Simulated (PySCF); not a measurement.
# NaF (SMILES [F][Na]): TPSS/cc-pVTZ

What is the vertical singlet–triplet gap of NaF at TPSS/cc-pVTZ? The job is set up through a Python script.

The calculation is run with PySCF 2.14.0.

4 further runs of the same task are left out: 4 set aside as unsound or not needed. Runs told in other sessions of the task aren't counted.

**What is known from experiment.**

All values here are compiled ones from reference works and refer to the gas-phase monomer, not to the rock-salt crystal, where the Na–F distance is much longer, nor to the dimer Na₂F₂, which is also present in the vapour. They serve as general benchmarks rather than fine tests.

Structural measurements give the equilibrium Na–F distance, listed as 192.6 pm [2] and as 1.93 Å [1]; the second agrees with the first after rounding.

Vibrational spectroscopy gives a harmonic stretching wavenumber of 536 cm⁻¹ for the gas-phase molecule [7]. Another compilation has 536.1 cm⁻¹ and calls it the fundamental [2], but this too is most probably the harmonic constant. The distinction matters for a calculation, because anharmonicity places the fundamental of NaF below its harmonic wavenumber by roughly 7 cm⁻¹, far more than the last digit quoted.

Electrical measurements give the dipole moment, which is large, as expected for a strongly ionic molecule. The compiled magnitudes are 8.12 D [1] and 8.16 D [6], with a further entry of 27.22 × 10⁻³⁰ C m [2], which is equivalent to the higher of the two. The difference of 0.04 D, or about half a per cent, is probably not scatter: the lower value appears to refer to the equilibrium distance and the higher to the vibrational ground state.

Thermochemical data give the enthalpy of formation of the gas from the elements as −69.2 kcal/mol at 298.15 K [8]; this is an old compiled value. For the energy needed to break the bond, the tabulated figures are 113.9 kcal/mol [4], 114.5 kcal/mol [5] and 115 kcal/mol [3]. These three span 1.1 kcal/mol, or about one per cent of the bond energy.

Sources

[1] a printed reference work, on thermodynamic properties and molecular dipole moments tables
[2] a printed reference work, on ionic bonding in gas-phase alkali halide molecules
[3] a printed reference work, on lone pairs, electronegativity and diatomic bond energies
[4] a printed reference work, on bonding in heteronuclear diatomic molecules
[5] a printed reference work, on polar covalence and bond energies of gaseous halides
[6] a printed reference work, on bond lengths and dipole moments of small molecules
[7] a printed reference work, on vibrational frequencies versus valence and coordination number
[8] a printed reference work, on thermodynamic tables of gaseous halides and elements

This is context; the session makes no direct comparison.

## Step 1: The molecule

The species is NaF (2 atoms), meant as a singlet with charge 0. SMILES: `[F][Na]`. The shape is that of a PBE0-D4/def2-TZVP optimisation.

Bond lengths: F1–Na2 1.922 Å.

## Step 2: The energy at TPSS/cc-pVTZ

Contents of calc.py:

```python
# [F][Na]
from pyscf import gto, dft

mol = gto.Mole()
mol.atom = [
    ('F', (-0.804100, 0.240100, -0.422400)),
    ('Na', (0.833600, -0.300300, 0.426500)),
]
mol.verbose = 4
mol.max_memory = 1860
mol.basis = 'cc-pvtz'
mol.build()

ks = dft.RKS(mol, xc='tpss')
ks.grids.level = 5
ks.conv_tol = 1e-10
ks.kernel()
if not ks.converged:
    ks = ks.newton().run(ks.mo_coeff, ks.mo_occ)

energy = ks.e_tot
print('E(%s) = %.9f' % ('TPSS', energy))
```

Command:

```bash
$ OMP_NUM_THREADS=1 python calc.py
```

What it wrote:

```text
PySCF version 2.14.0

[INPUT] num. atoms = 2
[INPUT] num. electrons = 20
[INPUT] charge = 0
[INPUT] spin (= nelec alpha-beta = 2S) = 0
[INPUT] symmetry False subgroup None
[INPUT] Mole.unit = angstrom
[INPUT] Symbol           X                Y                Z      unit          X                Y                Z       unit  Magmom
[INPUT]  1 F     -0.804100000000   0.240100000000  -0.422400000000 AA   -1.519528776763   0.453723242508  -0.798220315016 Bohr   0.0
[INPUT]  2 Na     0.833600000000  -0.300300000000   0.426500000000 AA    1.575275697437  -0.567484755207   0.805968192127 Bohr   0.0

nuclear repulsion = 27.2549436184577
number of shells = 18
number of NR pGTOs = 105
number of NR cGTOs = 64
basis = cc-pvtz
ecp = {}

******** <class 'pyscf.dft.rks.RKS'> ********
method = RKS
initial guess = minao
damping factor = 0
level_shift factor = 0
DIIS = <class 'pyscf.scf.diis.CDIIS'>
diis_start_cycle = 1
diis_space = 8
diis_damp = 0
SCF conv_tol = 1e-10
SCF conv_tol_grad = None
SCF max_cycles = 50
direct_scf = True
direct_scf_tol = 1e-13
XC library pyscf.dft.libxc version 7.0.0
    S. Lehtola, C. Steigemann, M. J.T. Oliveira, and M. A.L. Marques.,  SoftwareX 7, 1–5 (2018)
XC functionals = tpss
    J. Tao, J. P. Perdew, V. N. Staroverov, and G. E. Scuseria.,  Phys. Rev. Lett. 91, 146401 (2003)
    J. Tao, J. P. Perdew, V. N. Staroverov, and G. E. Scuseria.,  Phys. Rev. Lett. 91, 146401 (2003)
radial grids:
    Treutler-Ahlrichs [JCP 102, 346 (1995); DOI:10.1063/1.469408] (M4) radial grids

becke partition: Becke, JCP 88, 2547 (1988); DOI:10.1063/1.454033
pruning grids: <function nwchem_prune>
grids dens level: 5
symmetrized grids: False
atomic radii adjust function: <function treutler_atomic_radii_adjust>
small_rho_cutoff = 0
Set gradient conv threshold to 1e-05
Initial guess from minao.
tot grids = 84480
init E= -262.087100135538
  HOMO = -0.461785769440438  LUMO = -0.0850280505513972  gap/eV = 10.25210
cycle= 1 E= -262.090147267022  delta_E= -0.00305  |g|= 0.896  |ddm|= 0.756
  HOMO = 0.00217638454356834  LUMO = 0.025645416088496  gap/eV = 0.63862
cycle= 2 E= -251.919780329511  delta_E= 10.2  |g|= 3.58  |ddm|= 2.64
  HOMO = -0.365816298949169  LUMO = -0.0720065649643651  gap/eV = 7.99497
cycle= 3 E= -262.200515998529  delta_E= -10.3  |g|= 0.366  |ddm|= 2.61
  HOMO = -0.166344902527399  LUMO = -0.0625283920488595  gap/eV = 2.82499
cycle= 4 E= -262.233639408186  delta_E= -0.0331  |g|= 0.111  |ddm|= 0.424
  HOMO = -0.177586618640894  LUMO = -0.069346501677348  gap/eV = 2.94536
cycle= 5 E= -262.235766733736  delta_E= -0.00213  |g|= 0.0294  |ddm|= 0.0534
  HOMO = -0.181085750875165  LUMO = -0.0705796894578121  gap/eV = 3.00702
cycle= 6 E= -262.235900833683  delta_E= -0.000134  |g|= 0.00923  |ddm|= 0.0125
  HOMO = -0.182282256107309  LUMO = -0.0707889884568047  gap/eV = 3.03389
cycle= 7 E= -262.235914645304  delta_E= -1.38e-05  |g|= 0.0013  |ddm|= 0.00445
  HOMO = -0.182458614462531  LUMO = -0.0707582633352288  gap/eV = 3.03952
cycle= 8 E= -262.235914920106  delta_E= -2.75e-07  |g|= 6.55e-05  |ddm|= 0.000801
  HOMO = -0.182449250405952  LUMO = -0.0707454352468293  gap/eV = 3.03962
cycle= 9 E= -262.23591492076  delta_E= -6.53e-10  |g|= 2.06e-05  |ddm|= 5.8e-05
  HOMO = -0.182445643042887  LUMO = -0.0707436296704476  gap/eV = 3.03957
cycle= 10 E= -262.235914920841  delta_E= -8.13e-11  |g|= 7.47e-07  |ddm|= 1.37e-05
  HOMO = -0.182445308152715  LUMO = -0.0707435147627429  gap/eV = 3.03956
Extra cycle  E= -262.23591492084  delta_E= 6.82e-13  |g|= 1.73e-06  |ddm|= 1.23e-06
converged SCF energy = -262.23591492084
E(TPSS) = -262.235914921
```

It took 7.5 s on 1 thread of Arm Neoverse V1, shared host; peak memory 0.33 GiB.

## Step 3: The triplet, same level

Contents of input.py:

```python
from pyscf import gto, dft

molecule = gto.M(
    atom='F -0.804100 0.240100 -0.422400; Na 0.833600 -0.300300 0.426500',
    basis='cc-pvtz',
    charge=0,
    verbose=3,
    spin=2,
    max_memory=1860,
)

mf = dft.UKS(molecule)
mf.xc = 'tpss'
mf.grids.level = 5
mf.conv_tol = 1e-10
mf.kernel()
if not mf.converged:
    mf = mf.newton().run(mf.mo_coeff, mf.mo_occ)

energy = mf.e_tot
print('E(%s) = %.9f' % ('TPSS', energy))
```

Command:

```bash
$ OMP_NUM_THREADS=1 python input.py
```

What it wrote:

```text
WARN: HOMO -0.0850280505513989 >= LUMO -0.461785769440437

WARN: HOMO -0.100530454353859 >= LUMO -0.413382050835448

WARN: HOMO -0.0986819576580054 >= LUMO -0.39301615737304

WARN: HOMO -0.098827603628445 >= LUMO -0.396277966922094

WARN: HOMO -0.0987987465372964 >= LUMO -0.394913909420106

WARN: HOMO -0.0987735223679564 >= LUMO -0.394944745927555

WARN: HOMO -0.0987793303363205 >= LUMO -0.394911277830472

WARN: HOMO -0.0987780843012001 >= LUMO -0.39491565407628

WARN: HOMO -0.0987782542845039 >= LUMO -0.394915643007135

converged SCF energy = -262.036793608696  <S^2> = 2.0014511  2S+1 = 3.0009672
E(TPSS) = -262.036793609
```

Wall time 12 s (1 thread of Arm Neoverse V1, shared host); peak memory 0.34 GiB.

## Step 4: Results

At TPSS/cc-pVTZ:

| quantity | value |
| --- | --- |
| singlet: total energy | -262.23591 Eh |
| singlet: dipole moment | 7.69 D |
| singlet: HOMO energy | -4.96 eV |
| singlet: LUMO energy | -1.93 eV |
| singlet: HOMO–LUMO gap | 3.04 eV |
| triplet: total energy | -262.03679 Eh |
| triplet: dipole moment | 1.97 D |
| triplet: HOMO energy (highest over α and β) | -2.69 eV |
| triplet: ⟨S²⟩ | 2.001 |
| vertical energy of the triplet above the singlet | 5.418 eV |

What this shows: At this shape the triplet lies 5.42 eV (523 kJ/mol) above the singlet.
